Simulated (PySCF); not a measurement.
# GeF2 (SMILES [F][Ge][F]): B3LYP/STO-6G

What is the vertical ionisation energy of GeF2 at B3LYP/STO-6G? Input form: a Python script.

The results are computed with PySCF 2.14.0.

6 further runs of the same task are left out: 6 set aside as unsound or not needed.

**Experimental background.**

Gas-phase and matrix data for the germanium difluoride molecule, GeF₂

All values here are compiled in reference works and describe the single GeF₂ molecule, not the solid difluoride. The structure is the best established part. Microwave spectroscopy of the gas gives an equilibrium Ge–F bond length of 1.7321 Å [3] and an equilibrium F–Ge–F angle of 97.17° [3] or 97.15° [4]. Being equilibrium parameters, they can be set directly beside a computed energy minimum. The electric dipole moment of the gas-phase molecule is 2.61 D [2].

The electronic origin T₀₀ of the lowest-lying ³B₁ state, measured from the ¹A₁ ground state by electronic spectroscopy of the gas, is 30582.7 cm⁻¹ [5]. It connects the vibrational ground levels of the two states and is neither a vertical excitation energy nor a difference between potential minima.

For the molecule held in a matrix, two sets of stretching wavenumbers are compiled. One places the symmetric stretch ν₁ at 692 cm⁻¹ and the antisymmetric stretch ν₃ at 663 cm⁻¹ [6]; the other has 685 and 655 cm⁻¹ [7]. The sets differ by 7 to 8 cm⁻¹, but in both the symmetric stretch is the higher of the two. The bend ν₂ is given as 263 cm⁻¹ [7], a value that may come from gas-phase work rather than from a matrix. Anharmonicity lowers the observed stretching fundamentals by roughly 1% relative to computed harmonic wavenumbers.

The enthalpy of formation of the gas from the elements at 298 K is −574 ± 20 kJ/mol [1]. An uncertainty of that size, about 0.2 eV per molecule, allows only a coarse check on computed energies.

Sources

[1] a printed reference work, on enthalpies of formation of free radicals
[2] a printed reference work, on electric dipole moments of small molecules
[3] a printed reference work, on gas-phase molecular structures, bond lengths and angles
[4] a printed reference work, on gas-phase structures of small inorganic molecules
[5] a printed reference work, on spectroscopy of triatomic heavy carbene analogs
[6] a printed reference work, on vibrational frequencies of triatomic metal halide molecules
[7] a printed reference work, on vibrational frequencies of triatomic metal halides

The runs below aren't set against these values.

## (1) The system as given

GeF2 has 3 atoms, charge 0, and is taken as a singlet. As SMILES, `[F][Ge][F]`. The coordinates come from a PBE0-D4/def2-TZVP relaxation.

Bond lengths: F1–Ge2 1.745 Å, Ge2–F3 1.745 Å. Angles: F1–Ge2–F3 97.2°.

## (2) A single-point energy at B3LYP/STO-6G

Contents of run.py:

```python
from pyscf import gto, dft

system = gto.M(
    atom='''
F     -1.277266    -2.082100    -0.940139
Ge     1.204700    -0.557847     0.605090
F      0.052156     2.517304     0.310104
''',
    basis='sto-6g',
    max_memory=1860,
    unit='bohr',
    verbose=4,
)

mf = dft.RKS(system)
mf.xc = 'b3lyp'
mf.grids.level = 5
mf.conv_tol = 1e-10
mf.kernel()
if not mf.converged:
    mf = mf.newton().run(mf.mo_coeff, mf.mo_occ)

energy = mf.e_tot
print('E = %.10f Eh' % energy)
```

Launch:

```sh
OMP_NUM_THREADS=1 python run.py
```

The log of the run:

```text
PySCF version 2.14.0

[INPUT] num. atoms = 3
[INPUT] num. electrons = 50
[INPUT] charge = 0
[INPUT] spin (= nelec alpha-beta = 2S) = 0
[INPUT] symmetry False subgroup None
[INPUT] Mole.unit = bohr
[INPUT] Symbol           X                Y                Z      unit          X                Y                Z       unit  Magmom
[INPUT]  1 F     -0.675900059483  -1.101799870857  -0.497500133897 AA   -1.277266000000  -2.082100000000  -0.940139000000 Bohr   0.0
[INPUT]  2 Ge     0.637499785995  -0.295199919580   0.320199838556 AA    1.204700000000  -0.557847000000   0.605090000000 Bohr   0.0
[INPUT]  3 F      0.027599766613   1.332099909758   0.164099969815 AA    0.052156000000   2.517304000000   0.310104000000 Bohr   0.0

nuclear repulsion = 191.062734910281
number of shells = 14
number of NR pGTOs = 168
number of NR cGTOs = 28
basis = sto-6g
ecp = {}

******** <class 'pyscf.dft.rks.RKS'> ********
method = RKS
initial guess = minao
damping factor = 0
level_shift factor = 0
DIIS = <class 'pyscf.scf.diis.CDIIS'>
diis_start_cycle = 1
diis_space = 8
diis_damp = 0
SCF conv_tol = 1e-10
SCF conv_tol_grad = None
SCF max_cycles = 50
direct_scf = True
direct_scf_tol = 1e-13
XC library pyscf.dft.libxc version 7.0.0
    S. Lehtola, C. Steigemann, M. J.T. Oliveira, and M. A.L. Marques.,  SoftwareX 7, 1–5 (2018)
XC functionals = b3lyp
    P. J. Stephens, F. J. Devlin, C. F. Chabalowski, and M. J. Frisch.,  J. Phys. Chem. 98, 11623 (1994)
radial grids:
    Treutler-Ahlrichs [JCP 102, 346 (1995); DOI:10.1063/1.469408] (M4) radial grids

becke partition: Becke, JCP 88, 2547 (1988); DOI:10.1063/1.454033
pruning grids: <function nwchem_prune>
grids dens level: 5
symmetrized grids: False
atomic radii adjust function: <function treutler_atomic_radii_adjust>
small_rho_cutoff = 0
Set gradient conv threshold to 1e-05
Initial guess from minao.
tot grids = 132496
init E= -2262.36191454064
  HOMO = -0.533384322781893  LUMO = -0.338915418312134  gap/eV = 5.29177
cycle= 1 E= -2264.15069773948  delta_E= -1.79  |g|= 0.414  |ddm|= 2.07
  HOMO = -0.0492335632857391  LUMO = 0.0681983500110681  gap/eV = 3.19549
cycle= 2 E= -2263.9942366853  delta_E= 0.156  |g|= 0.79  |ddm|= 1.73
  HOMO = -0.0717688689504492  LUMO = 0.055313477729246  gap/eV = 3.45809
cycle= 3 E= -2264.23170994857  delta_E= -0.237  |g|= 0.0412  |ddm|=  1.1
  HOMO = -0.118722176951724  LUMO = 0.0488138726784885  gap/eV = 4.55889
cycle= 4 E= -2264.23212961258  delta_E= -0.00042  |g|= 0.0081  |ddm|= 0.0705
  HOMO = -0.117976456630634  LUMO = 0.0492192003525424  gap/eV = 4.54963
cycle= 5 E= -2264.23215873134  delta_E= -2.91e-05  |g|= 0.000618  |ddm|= 0.0144
  HOMO = -0.118280280437817  LUMO = 0.0491443217918643  gap/eV = 4.55586
cycle= 6 E= -2264.23215889724  delta_E= -1.66e-07  |g|= 0.000791  |ddm|= 0.00314
  HOMO = -0.118298585394934  LUMO = 0.0491389677281531  gap/eV = 4.55621
cycle= 7 E= -2264.23215917096  delta_E= -2.74e-07  |g|= 0.000101  |ddm|= 0.00136
  HOMO = -0.118278889815403  LUMO = 0.0491416989089902  gap/eV = 4.55575
cycle= 8 E= -2264.23215919478  delta_E= -2.38e-08  |g|= 1.41e-05  |ddm|= 0.000882
  HOMO = -0.118271395083584  LUMO = 0.0491435845879835  gap/eV = 4.55559
cycle= 9 E= -2264.23215919524  delta_E= -4.54e-10  |g|= 1.53e-06  |ddm|= 0.000134
  HOMO = -0.118272285563609  LUMO = 0.0491433167726336  gap/eV = 4.55561
cycle= 10 E= -2264.23215919524  delta_E= -2.73e-12  |g|= 4.75e-08  |ddm|= 4.21e-06
  HOMO = -0.11827229056875  LUMO = 0.0491433183812954  gap/eV = 4.55561
Extra cycle  E= -2264.23215919524  delta_E= 1.36e-12  |g|= 6.78e-08  |ddm|= 1.8e-07
converged SCF energy = -2264.23215919524
E = -2264.2321591952 Eh
```

It took 4.5 s on 1 thread of Arm Neoverse V1, shared host; peak memory 0.23 GiB.

## (3) The doublet cation at the same level

Contents of input.py:

```python
from pyscf import gto, dft

mol = gto.Mole()
mol.atom = '''
F   -0.675900  -1.101800  -0.497500
Ge   0.637500  -0.295200   0.320200
F    0.027600   1.332100   0.164100
'''
mol.verbose = 3
mol.spin = 1
mol.max_memory = 1860
mol.basis = 'sto-6g'
mol.charge = 1
mol.build()

ks = dft.UKS(mol, xc='b3lyp')
ks.conv_tol = 1e-10
ks.grids.level = 5
ks.kernel()
if not ks.converged:
    ks = ks.newton().run(ks.mo_coeff, ks.mo_occ)

e_tot = ks.e_tot
print(f'total energy: {e_tot:.8f} hartree')
```

Launch:

```sh
OMP_NUM_THREADS=1 python input.py
```

The log of the run:

```text
converged SCF energy = -2263.96350406904  <S^2> = 0.7566247  2S+1 = 2.0066138
total energy: -2263.96350407 hartree
```

Run time: 8.1 s. Hardware: 1 thread of Arm Neoverse V1, shared host; peak memory 0.24 GiB.

## (4) Summary of results

At B3LYP/STO-6G:

| quantity | value |
| --- | --- |
| singlet GeF2: total energy | -2264.23216 Eh |
| singlet GeF2: dipole moment | 0.08 D |
| singlet GeF2: HOMO energy | -3.22 eV |
| singlet GeF2: LUMO energy | 1.34 eV |
| singlet GeF2: HOMO–LUMO gap | 4.56 eV |
| doublet cation: total energy | -2263.96350 Eh |
| doublet cation: HOMO energy (highest over α and β) | -14.06 eV |
| doublet cation: LUMO energy (lowest over α and β) | -11.06 eV |
| doublet cation: ⟨S²⟩ | 0.757 |
| vertical ionisation energy (to the doublet cation) | 7.310 eV |

What this shows: The vertical ionisation energy comes to 7.31 eV (705 kJ/mol). −ε(HOMO) before ionisation, 3.22 eV, is 4.09 eV below this ionisation energy. In a minimal basis such a difference can be off by several eV, whatever the method. Mulliken charges (doublet cation) run from -0.03 on F1 to +1.06 on Ge2.
